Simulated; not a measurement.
# V2O5: structure and electronic properties, part 4 of 4

Aim: for V2O5, find the equilibrium cell and compute bands, density of states and charges.

DFT PBE+U+D3(BJ), scalar-relativistic, plane waves, PAW.

### 5 Bands, states and charges

The input, input.yaml:

```yaml
crystal:
  lattice:
    - [11.5322704846, 0.0, 0.0]
    - [0.0, 4.4173629686, 0.0]
    - [0.0, 0.0, 3.5733751398]
  atoms:
    - { symbol: V, position: [0.1486843376, 0.1135943168, -0.0499893539] }
    - { symbol: V, position: [0.3513156624, 0.8864056832, 0.4500106461] }
    - { symbol: V, position: [0.8513156624, 0.1135943168, -0.0499893539] }
    - { symbol: V, position: [0.6486843376, 0.8864056832, 0.4500106461] }
    - { symbol: O, position: [0.0, 0.0020385407, 0.9499758705] }
    - { symbol: O, position: [0.5, 0.9979614593, 0.4499758705] }
    - { symbol: O, position: [0.1455256598, 0.4723074044, 0.9500089161] }
    - { symbol: O, position: [0.3544743402, 0.5276925956, 0.4500089161] }
    - { symbol: O, position: [0.8544743402, 0.4723074044, 0.9500089161] }
    - { symbol: O, position: [0.6455256598, 0.5276925956, 0.4500089161] }
    - { symbol: O, position: [0.1813786098, 0.0053831421, 0.4499925025] }
    - { symbol: O, position: [0.3186213902, 0.9946168579, 0.9499925025] }
    - { symbol: O, position: [0.8186213902, 0.0053831421, 0.4499925025] }
    - { symbol: O, position: [0.6813786098, 0.9946168579, 0.9499925025] }
basis:
  ecutwfc: 420
kpoints:
  mp_grid: { grid: [4, 6, 8] }
  band_path:
    path:
      - [[0.0, 0.0, 0.0], [0.0, 0.0, -0.5], [-0.5, 0.0, -0.5], [-0.5, 0.0, 0.0], [0.0, 0.0, 0.0], [0.0, 0.5, 0.0], [0.0, 0.5, -0.5], [-0.5, 0.5, -0.5], [-0.5, 0.5, 0.0], [0.0, 0.5, 0.0]]
      - [[0.0, 0.0, -0.5], [0.0, 0.5, -0.5]]
      - [[-0.5, 0.0, 0.0], [-0.5, 0.5, 0.0]]
      - [[-0.5, 0.0, -0.5], [-0.5, 0.5, -0.5]]
    npoints: 10
hamiltonian:
  xc: pbe
  dispersion: d3bj
  hubbard: { sites: [{ species: V, l: d, u_eff: 3.25 }] }
scf:
  occupations: { method: gaussian, width: 0.02 }
  n_extra_bands: 35
output:
  forces: true
  stress: true
  eigenvalues: true
  populations: true
  dos: { projected: true, de: 0.02, nscf_kmesh: { grid: [6, 9, 12] } }
  bader: false
  write_density: true
  write_potential: true
  elf: true
  volumetric_format: npy
```

On the command line:

```
dft run input.yaml --threads 4 --pin off --max-ram 10240MiB --backend cpu --events-out ev --progress --plain --runs-dir out
```

The program printed:

```text
Warning: RAYON_NUM_THREADS=4 ignored (pool sized by the plan → 4); use --threads N
V: projections on atomic orbitals take those of the free atom [Ne] 3s2 3p6 3d3 4s2, of charge +0.00 (hamiltonian.pseudopotentials.projection_atoms); the dataset's partial waves leave at most 5.8e-7 of an orbital's norm unspanned inside its sphere
O: projections on atomic orbitals take those of the free atom [He] 2s2 2p4, of charge +0.00 (hamiltonian.pseudopotentials.projection_atoms); the dataset's partial waves leave at most 1.9e-8 of an orbital's norm unspanned inside its sphere
scf.n_extra_bands = 35 over 56 filled bands (N_el = 112.0): the run solves 91 bands
Engine: dft, x86_64-unknown-linux-gnu
Pseudopotentials: kind: paw
Pseudopotential: V, paw, valence charge 13, recommended cutoff 420 eV (normal), V.paw
Pseudopotential: O, paw, valence charge 6, recommended cutoff 420 eV (normal), O.paw
Functional definition: PBE
  parameter kappa = 0.804
  parameter beta = 0.06672455060314922
  exchange = pbe_x(kappa = kappa, mu = beta*pi^2/3)
  correlation = pbe_c(beta = beta)
Crystal: 14 atoms, lattice volume = 182.036 Å³
Basis set: ecut = 420 eV, 3539 PW (Γ), exchange–correlation on 160×60×48 points (8 copies of the dense FFT grid, shifted against one another)
Bands: 91, of which v1, the nominal top of the filled ones, is band 56 counted from 1 (55 counted from 0)
Symmetry: 4 space group operations
Space group: Pmn21 (ITA 31), of the structure as read, at distance tolerance 5.7e-5 Å
k-points: 60 of 192 (time reversal used)
Non-local potential: V, projectors of the file, l = 0: 3, l = 1: 2, l = 2: 3, l = 3: 1
Non-local potential: O, projectors of the file, l = 0: 2, l = 1: 2, l = 2: 1
PAW form: soft (Blöchl's): semilocal exchange-correlation on the pseudo side does not see the compensation charge
PAW one-centre angular grid: V, 590 points (default); XC on 64 Gauss nodes
PAW one-centre angular grid: O, 110 points (default); XC on 64 Gauss nodes
Initial density: superposition of atomic densities (chi_scale 0.1, normalization cell, long waves of neutral atoms under a Hubbard term (reshape's long-wave potential 0.06 eV rms, cloud 2.19 Å wide))
Initial wavefunctions: pseudopotential atomic-orbital guess
Functional: x = pbe(κ = 0.804, μ = 0.2195149727645171), c = pbe(β = 0.06672455060314922)
SCF iter   1: F=—  HF=-17322.412978 eV  |F-HF|=—  |Δ(HF+E_count)|=         —  Δρ=8.13e-2  dr2=1.50e1  ethr=3.10e-3  ⟨swp⟩=5.2  Hψ=19150  notcnv=0  defer=636
preconditioner: auto → Resta (q_TF=auto, 2.516 Å⁻¹)  ε∞=3.9  [insulator: Δε(μ)=1.767 eV  Ē_g=14.382 eV  σ=0.020 eV  W_gap=1.00  n_scr=56 (ndim 8)  ℏωp=24.6 eV  f_vac=0.085  D(μ)=0.00/eV (n_scr^D=0)  ε∞_Penn≈3.9]
SCF iter   2: F=—  HF=-17320.726698 eV  |F-HF|=—  |Δ(HF+E_count)|=    1.69e0  Δρ=7.00e-2  dr2=8.20e0  ethr=3.10e-3  ⟨swp⟩=2.1  Hψ=8834  notcnv=0  defer=1668
SCF iter   3: F=—  HF=-17319.950076 eV  |F-HF|=—  |Δ(HF+E_count)|=   7.77e-1  Δρ=4.34e-2  dr2=4.15e0  ethr=3.10e-3  ⟨swp⟩=2.0  Hψ=8723  notcnv=0  defer=1717
SCF iter   4: F=—  HF=-17319.626519 eV  |F-HF|=—  |Δ(HF+E_count)|=   3.24e-1  Δρ=1.97e-2  dr2=7.38e-1  ethr=3.10e-3  ⟨swp⟩=2.0  Hψ=5936  notcnv=0  defer=1717
SCF iter   5: F=—  HF=-17319.547065 eV  |F-HF|=—  |Δ(HF+E_count)|=   7.95e-2  Δρ=7.28e-3  dr2=9.40e-2  ethr=6.59e-4  ⟨swp⟩=2.0  Hψ=6504  notcnv=0  defer=1696
SCF iter   6: F=—  HF=-17319.571395 eV  |F-HF|=—  |Δ(HF+E_count)|=   2.43e-2  Δρ=2.89e-3  dr2=1.65e-2  ethr=8.39e-5  ⟨swp⟩=2.4  Hψ=6904  notcnv=0  defer=1695
SCF iter   7: F=—  HF=-17319.576027 eV  |F-HF|=—  |Δ(HF+E_count)|=   4.63e-3  Δρ=1.21e-3  dr2=3.29e-3  ethr=1.47e-5  ⟨swp⟩=2.2  Hψ=6386  notcnv=0  defer=1695
SCF iter   8: F=—  HF=-17319.579033 eV  |F-HF|=—  |Δ(HF+E_count)|=   3.01e-3  Δρ=4.87e-4  dr2=6.16e-4  ethr=2.94e-6  ⟨swp⟩=2.0  Hψ=5630  notcnv=0  defer=1695
SCF iter   9: F=—  HF=-17319.579774 eV  |F-HF|=—  |Δ(HF+E_count)|=   7.41e-4  Δρ=8.58e-5  dr2=1.97e-5  ethr=5.50e-7  ⟨swp⟩=2.0  Hψ=5408  notcnv=0  defer=1695
SCF iter  10: F=—  HF=-17319.579813 eV  |F-HF|=—  |Δ(HF+E_count)|=   3.86e-5  Δρ=5.22e-5  dr2=5.73e-6  ethr=1.76e-8  ⟨swp⟩=2.0  Hψ=6371  notcnv=0  defer=1695
SCF iter  11: F=—  HF=-17319.579815 eV  |F-HF|=—  |Δ(HF+E_count)|=   1.69e-6  Δρ=1.58e-5  dr2=4.68e-7  ethr=5.12e-9  ⟨swp⟩=2.0  Hψ=5380  notcnv=0  defer=1695
SCF iter  12: F=-17319.579815 eV  HF=-17319.579815 eV  |F-HF|=5.73e-8  |Δ(HF+E_count)|=   3.43e-8  Δρ=6.70e-6  dr2=8.04e-8  ethr=8.93e-11  ⟨swp⟩=16.4  Hψ=39652  notcnv=0
SCF 1 converged in 12 iterations: F = -17319.579815 eV  dr2 = 8.04e-8
NSCF: frozen V_eff on 124 k-points
NSCF: frozen V_eff on 140 k-points
SCF converged after 12 iterations
Free energy (F): -17319.579815 eV
Harris-Foulkes:  -17319.579815 eV  (|F-HF|=5.73e-8)
Internal energy: -17319.579815 eV  (E = F + TS)
E sigma→0 (E₀):  -17319.579815 eV
Fermi energy:    5.232902 eV
--- Per-component energies (eV) ---
  E_band       = -1440.842070
  E_kinetic    = 3084.477746
  E_local      = -11285.988268  (includes V_loc(G=0)·N_el)
  E_nonlocal   = 270.591840
  E_hartree    = 4599.619300
  E_xc         = -1255.144322
  E_vxc        = -1596.206640  (∫ρ·V_xc dr)
  E_hubbard    = 13.854896  (on-site DFT+U / exact-exchange correction)
  E_vhub       = 7.018521  (the Hubbard potential's part of the band-sum identity)
  E_paw        = -6013.621019  (= ΣΔE_a)
  E_vpaw       = -1119.996674  (= ΣTr[D̂ρ^β])
  E_aug_tail   = 0.025069  (compensation charges beyond the density's cutoff)
  E_ewald      = -6731.155823
  E_disp       = -2.239234  (pairwise vdW)
  E_smearing   = -0.000000  (= −TS)
  E_closure    = -0.000000  (closes the sum)
  Σ components = -17319.579815   (vs F -17319.579815, Δ=0.00e0)
--- Forces (eV/Å), atoms counted from 1 ---
  atom   1  V      0.00269421     0.00177999    -0.00059008
  atom   2  V     -0.00269421    -0.00177999    -0.00059008
  atom   3  V     -0.00269421     0.00177999    -0.00059008
  atom   4  V      0.00269421    -0.00177999    -0.00059008
  atom   5  O      0.00000000    -0.00118995     0.00017740
  atom   6  O      0.00000000     0.00118995     0.00017740
  atom   7  O     -0.00001814    -0.00051029    -0.00000813
  atom   8  O      0.00001814     0.00051029    -0.00000813
  atom   9  O      0.00001814    -0.00051029    -0.00000813
  atom  10  O     -0.00001814     0.00051029    -0.00000813
  atom  11  O     -0.00091493    -0.00081018     0.00050674
  atom  12  O      0.00091493     0.00081018     0.00050674
  atom  13  O      0.00091493    -0.00081018     0.00050674
  atom  14  O     -0.00091493     0.00081018     0.00050674
  max |Σ_I F_I| component: 1.11e-5 eV/Å
--- Stress (GPa, compression-positive) ---
        0.011880       0.000000       0.000000
        0.000000       0.049779       0.000000
        0.000000       0.000000       0.016142
  P = ⅓ Tr σ = 0.0259 GPa (0.259 kbar)
--- Band table (eV; the first three rows and the last of 60) ---
  k-point 0: bands = ["-60.4140", "-60.4123", "-60.4025", "-60.4005", "-34.3678", "-34.3635", "-34.3565", "-34.3505", "-34.3236", "-34.2771", "-34.2463", "-34.2306", "-34.2281", "-34.2007", "-34.1940", "-34.1916", "-13.4733", "-13.3438", "-12.3592", "-12.2126", "-12.0996", "-12.0635", "-11.7723", "-11.7521", "-11.6186", "-11.5816", "-0.1933", "-0.1859", "-0.1565", "-0.0347", "0.0599", "0.5543", "1.1972", "1.2656", "1.4582", "1.5102", "1.8184", "1.8756", "1.9210", "1.9930", "2.0003", "2.1126", "2.1869", "2.3147", "2.3805", "2.5053", "2.5105", "2.6047", "2.6475", "3.0591", "3.1273", "3.1356", "3.2551", "3.4020", "3.4885", "3.5429", "6.3487", "6.4290", "7.4981", "7.6167", "7.6210", "7.6592", "7.8501", "8.1057", "8.2634", "8.6462", "8.6814", "8.8283", "8.9471", "9.0281", "9.2759", "9.4107", "9.6282", "9.7456", "10.0293", "10.1384", "11.5929", "12.8613", "13.6750", "16.2699", "16.4848", "18.1017", "18.2818", "18.7696", "19.1767", "19.2630", "19.5513", "19.6124", "19.6437", "20.6096", "20.7543"]
  k-point 1: bands = ["-60.4133", "-60.4115", "-60.4027", "-60.4007", "-34.3666", "-34.3627", "-34.3559", "-34.3501", "-34.3232", "-34.2777", "-34.2596", "-34.2406", "-34.2269", "-34.2006", "-34.1976", "-34.1969", "-13.3794", "-13.2482", "-12.3194", "-12.1758", "-12.1001", "-12.0552", "-11.7617", "-11.7412", "-11.6295", "-11.5864", "-0.4187", "-0.3997", "-0.1064", "0.0196", "0.1406", "0.6100", "1.2951", "1.3175", "1.4536", "1.4831", "1.4833", "1.5279", "1.9495", "2.0568", "2.0962", "2.1554", "2.1868", "2.2357", "2.3121", "2.3370", "2.4333", "2.6102", "2.7394", "2.9619", "2.9966", "3.3139", "3.3520", "3.4920", "3.5450", "3.6190", "6.4261", "6.5350", "7.4766", "7.5319", "7.6683", "7.7743", "7.7832", "8.1172", "8.1294", "8.1753", "8.2229", "8.4192", "8.9234", "8.9588", "9.5211", "9.5471", "9.6769", "9.7989", "10.0794", "10.4072", "11.8992", "13.0611", "13.9047", "16.3916", "16.7059", "18.3544", "18.4934", "18.7104", "19.0891", "19.1822", "19.5338", "19.5977", "19.8226", "20.2387", "20.6757"]
  k-point 2: bands = ["-60.4113", "-60.4096", "-60.4032", "-60.4014", "-34.3637", "-34.3605", "-34.3544", "-34.3495", "-34.3226", "-34.2843", "-34.2813", "-34.2647", "-34.2262", "-34.2156", "-34.2068", "-34.1969", "-13.1257", "-12.9894", "-12.2390", "-12.1075", "-12.1074", "-12.0369", "-11.7360", "-11.7130", "-11.6620", "-11.6019", "-0.6832", "-0.6776", "0.0064", "0.1415", "0.1891", "0.7802", "0.8988", "0.9804", "1.2676", "1.3778", "1.4352", "1.4358", "1.9235", "2.0373", "2.0549", "2.1088", "2.1244", "2.1987", "2.2114", "2.2911", "2.3401", "2.5761", "2.6028", "2.7350", "3.0441", "3.4188", "3.4286", "3.4574", "3.7366", "3.7507", "6.5816", "6.7599", "7.4117", "7.4124", "7.4695", "7.6915", "7.7198", "7.8235", "7.9764", "8.0470", "8.1542", "8.2294", "8.7214", "8.9103", "9.4156", "9.4199", "9.8368", "9.8691", "9.9313", "10.7464", "12.7163", "13.6051", "14.5631", "16.6628", "17.2298", "18.0226", "18.6816", "18.7943", "18.9970", "19.0942", "19.2151", "19.2602", "19.8781", "20.1973", "20.6087"]
  k-point 59: bands = ["-60.4060", "-60.4060", "-60.4045", "-60.4045", "-34.3587", "-34.3587", "-34.3567", "-34.3567", "-34.3190", "-34.3190", "-34.2946", "-34.2946", "-34.2301", "-34.2301", "-34.2081", "-34.2081", "-12.3928", "-12.3928", "-12.2941", "-12.2941", "-11.9907", "-11.9907", "-11.6463", "-11.6463", "-11.6094", "-11.6094", "-0.4284", "-0.4284", "-0.2872", "-0.2872", "0.0428", "0.0428", "0.4986", "0.4986", "0.6004", "0.6004", "0.6121", "0.6121", "1.1109", "1.1109", "1.3603", "1.3603", "1.4918", "1.4918", "2.0951", "2.0951", "2.5027", "2.5027", "3.3906", "3.3906", "3.7191", "3.7191", "4.0900", "4.0900", "4.1001", "4.1001", "6.8477", "6.8477", "7.3804", "7.3804", "7.7934", "7.7934", "7.9363", "7.9363", "8.1168", "8.1168", "8.3589", "8.3589", "9.3015", "9.3015", "10.1457", "10.1457", "10.4084", "10.4084", "10.4756", "10.4756", "14.8241", "14.8241", "16.8218", "16.8218", "17.3720", "17.3720", "17.8443", "17.8443", "17.9964", "17.9964", "18.3588", "18.3588", "19.3577", "19.3577", "19.5626"]
Occupation matrices written to <dir>
--- Löwdin populations: 14 sites ---
  site symbol       q [e]
     0      V     11.5184
     1      V     11.5184
     2      V     11.5184
     3      V     11.5184
     4      O      6.5890
     5      O      6.5890
     6      O      6.3805
     7      O      6.3805
     8      O      6.3805
     9      O      6.3805
    10      O      6.7039
    11      O      6.7039
    12      O      6.7039
    13      O      6.7039
  spilling = 0.003666 (of n_electrons = 112.000000)
```

Run time: 3.9 min. Hardware: 4 threads of Intel Xeon at 2.50GHz (Skylake/Cascade Lake), shared host; peak memory 2.7 GiB.

Per atom:

```tsv
atom	Löwdin electrons
V1	11.52
V2	11.52
V3	11.52
V4	11.52
O5	6.59
O6	6.59
O7	6.38
O8	6.38
O9	6.38
O10	6.38
O11	6.70
O12	6.70
O13	6.70
O14	6.70
```

The Löwdin counts miss 0.41 of the 112 electrons, which the atomic orbitals do not span, so they are no charges.

bands.tsv at the labelled points (eV, zero at the valence-band top; the bands nearest the gap):

```
point  band 53  band 54  band 55  band 56  band 57  band 58  band 59  band 60
    Γ    -0.87    -0.72    -0.63    -0.58     2.23     2.31     3.38     3.50
    X    -0.67    -0.67    -0.51    -0.51     2.65     2.65     3.20     3.20
    S    -0.64    -0.64    -0.45    -0.45     2.73     2.73     3.18     3.18
    Y    -0.72    -0.72    -0.64    -0.64     2.26     2.26     3.52     3.52
    Γ    -0.87    -0.72    -0.63    -0.58     2.23     2.31     3.38     3.50
    Z    -0.65    -0.37    -0.25    -0.14     2.34     2.42     3.47     3.58
    U    -0.14    -0.14    -0.01    -0.01     2.67     2.67     3.29     3.29
    R    -0.03    -0.03    -0.02    -0.02     2.73     2.73     3.26     3.26
    T    -0.52    -0.52    -0.19    -0.19     2.38     2.38     3.58     3.58
    Z    -0.65    -0.37    -0.25    -0.14     2.34     2.42     3.47     3.58
    X    -0.67    -0.67    -0.51    -0.51     2.65     2.65     3.20     3.20
    U    -0.14    -0.14    -0.01    -0.01     2.67     2.67     3.29     3.29
    Y    -0.72    -0.72    -0.64    -0.64     2.26     2.26     3.52     3.52
    T    -0.52    -0.52    -0.19    -0.19     2.38     2.38     3.58     3.58
    S    -0.64    -0.64    -0.45    -0.45     2.73     2.73     3.18     3.18
    R    -0.03    -0.03    -0.02    -0.02     2.73     2.73     3.26     3.26
```

Highest filled and lowest empty level along the path:

```
distance (1/Å)  highest filled (eV)  lowest empty (eV)
          0.00                -0.58               2.23
          0.35                -0.41               2.40
          0.70                -0.42               2.56
          0.93                -0.51               2.66
          1.04                -0.47               2.70
          1.15                -0.45               2.73
          1.50                -0.37               2.64
          1.85                -0.57               2.33
          2.09                -0.62               2.25
          2.19                -0.60               2.23
          2.30                -0.58               2.23
          2.59                -0.48               2.26
          2.87                -0.17               2.33
          3.19                -0.13               2.38
          3.54                -0.08               2.55
          3.89                -0.01               2.67
          4.00                -0.01               2.69
          4.11                -0.02               2.72
          4.34                -0.02               2.70
          4.69                -0.16               2.52
          5.05                -0.19               2.38
          5.15                -0.16               2.36
          5.26                -0.14               2.34
          5.39                -0.51               2.65
          5.67                -0.27               2.65
          5.96                -0.02               2.67
          6.17                -0.60               2.28
          6.46                -0.34               2.34
          6.74                -0.19               2.38
          6.95                -0.38               2.73
          7.24                -0.14               2.73
```

States per cell in windows of 1 eV, from dos.tsv and pdos.tsv (zero at the valence-band top):

```csv
from,to,total,V 3d,O 2p
-4,-3,10.95,3.00,7.65
-3,-2,13.31,3.31,9.54
-2,-1,13.81,2.08,11.33
-1,0,12.61,0.57,11.81
0,1,0.07,0.00,0.07
1,2,0.00,0.00,0.00
2,3,4.00,3.49,0.45
3,4,13.53,9.46,3.37
4,5,9.04,5.74,2.88
5,6,7.74,4.54,2.59
6,7,5.69,3.19,2.16
7,8,0.13,0.00,0.00
```

A further 61 or so states lie below the table's range.

Density in a lattice plane of the grid's cell (edges 11.53 and 4.42 Å, at 0.450 of the third edge), which holds V and O.

Ten even steps from ' ' (0.00 e/Å³) to '@' (13.08 e/Å³):
```
        ....  ..@@%%..  ..  ..%%@@..  ....      
                ::::          ::::              
                ::::          ::::              
                ====          ====              
                                                
                                                
        ....            ..            ....      
      ..++==    ----  ::++::  ----    ==++..    
```
Columns run along the first of these edges and rows up along the second, over one cell in 24 and 8 even steps from the bottom left corner. Atoms in the plane (fractional): V at (0.35, 0.89), V at (0.65, 0.89), O at (0.50, 1.00), O at (0.35, 0.53), O at (0.65, 0.53), O at (0.18, 0.01), O at (0.82, 0.01).

ELF in the same plane.

Values, 6 rows by 12 columns:
```
0.00 0.16 0.81 0.26 0.76 0.29 0.78 0.29 0.76 0.26 0.81 0.16
0.00 0.01 0.05 0.13 0.61 0.52 0.05 0.52 0.61 0.13 0.05 0.01
0.00 0.00 0.00 0.29 0.64 0.80 0.01 0.80 0.64 0.29 0.00 0.00
0.00 0.01 0.06 0.03 0.73 0.30 0.04 0.30 0.73 0.03 0.06 0.01
0.01 0.18 0.79 0.47 0.03 0.18 0.84 0.18 0.03 0.47 0.79 0.18
0.01 0.36 0.41 0.68 0.75 0.23 0.24 0.23 0.75 0.68 0.41 0.36
```
Columns run along the first of these edges and rows up along the second, over one cell in 12 and 6 even steps from the bottom left corner. Atoms in the plane (fractional): V at (0.35, 0.89), V at (0.65, 0.89), O at (0.50, 1.00), O at (0.35, 0.53), O at (0.65, 0.53), O at (0.18, 0.01), O at (0.82, 0.01).

Both are smooth fields of the valence electrons: close to the nuclei they are not physical.

Outside the cores ELF peaks at 0.87 beside O, off the lines to its neighbours, 0.6 Å from O; 0.86 in the shell around O, 0.6 Å from O; 0.83 on the O–V line, 0.7 Å from O.

### 6 Outcome

This closing draws on all 4 parts. Changes of volume or cell count from the first structure of part 1.

| quantity | value |
| --- | --- |
| relaxed cell | a = 3.573 Å, b = 11.532 Å, c = 4.417 Å, α = 90.00°, β = 90.00°, γ = 90.00° |
| space group (0.01 Å) | Pmmn (No. 59) |
| volume | 13.00 Å³/atom |
| gap | 2.23 eV, indirect on the path |

What this shows: The cell grew by 1.8 % in volume on relaxing. It has a gap of 2.23 eV, with the valence top between Z and U and the conduction bottom at Γ on the path. Of the projected weight, the top eV of the valence band is O 2p (94 %), and the lowest eV of the conduction band V 3d (86 %). Measured direct gap of V2O5: 2.11 eV (direct; 300 K; powder; “Impact of reaction temperatures on the particle size of V2O5 synthesized by facile hydrothermal technique and their auspicious photocatalytic performance in dye degradation”, 2022, arxiv:2205.04046). This calculation gives 2.48 eV (+0.37 eV). 3 values of this kind are on record (2.08 to 2.15 eV); this one was drawn at random among those near their median. It is a Kohn-Sham gap, without temperature or zero-point motion.
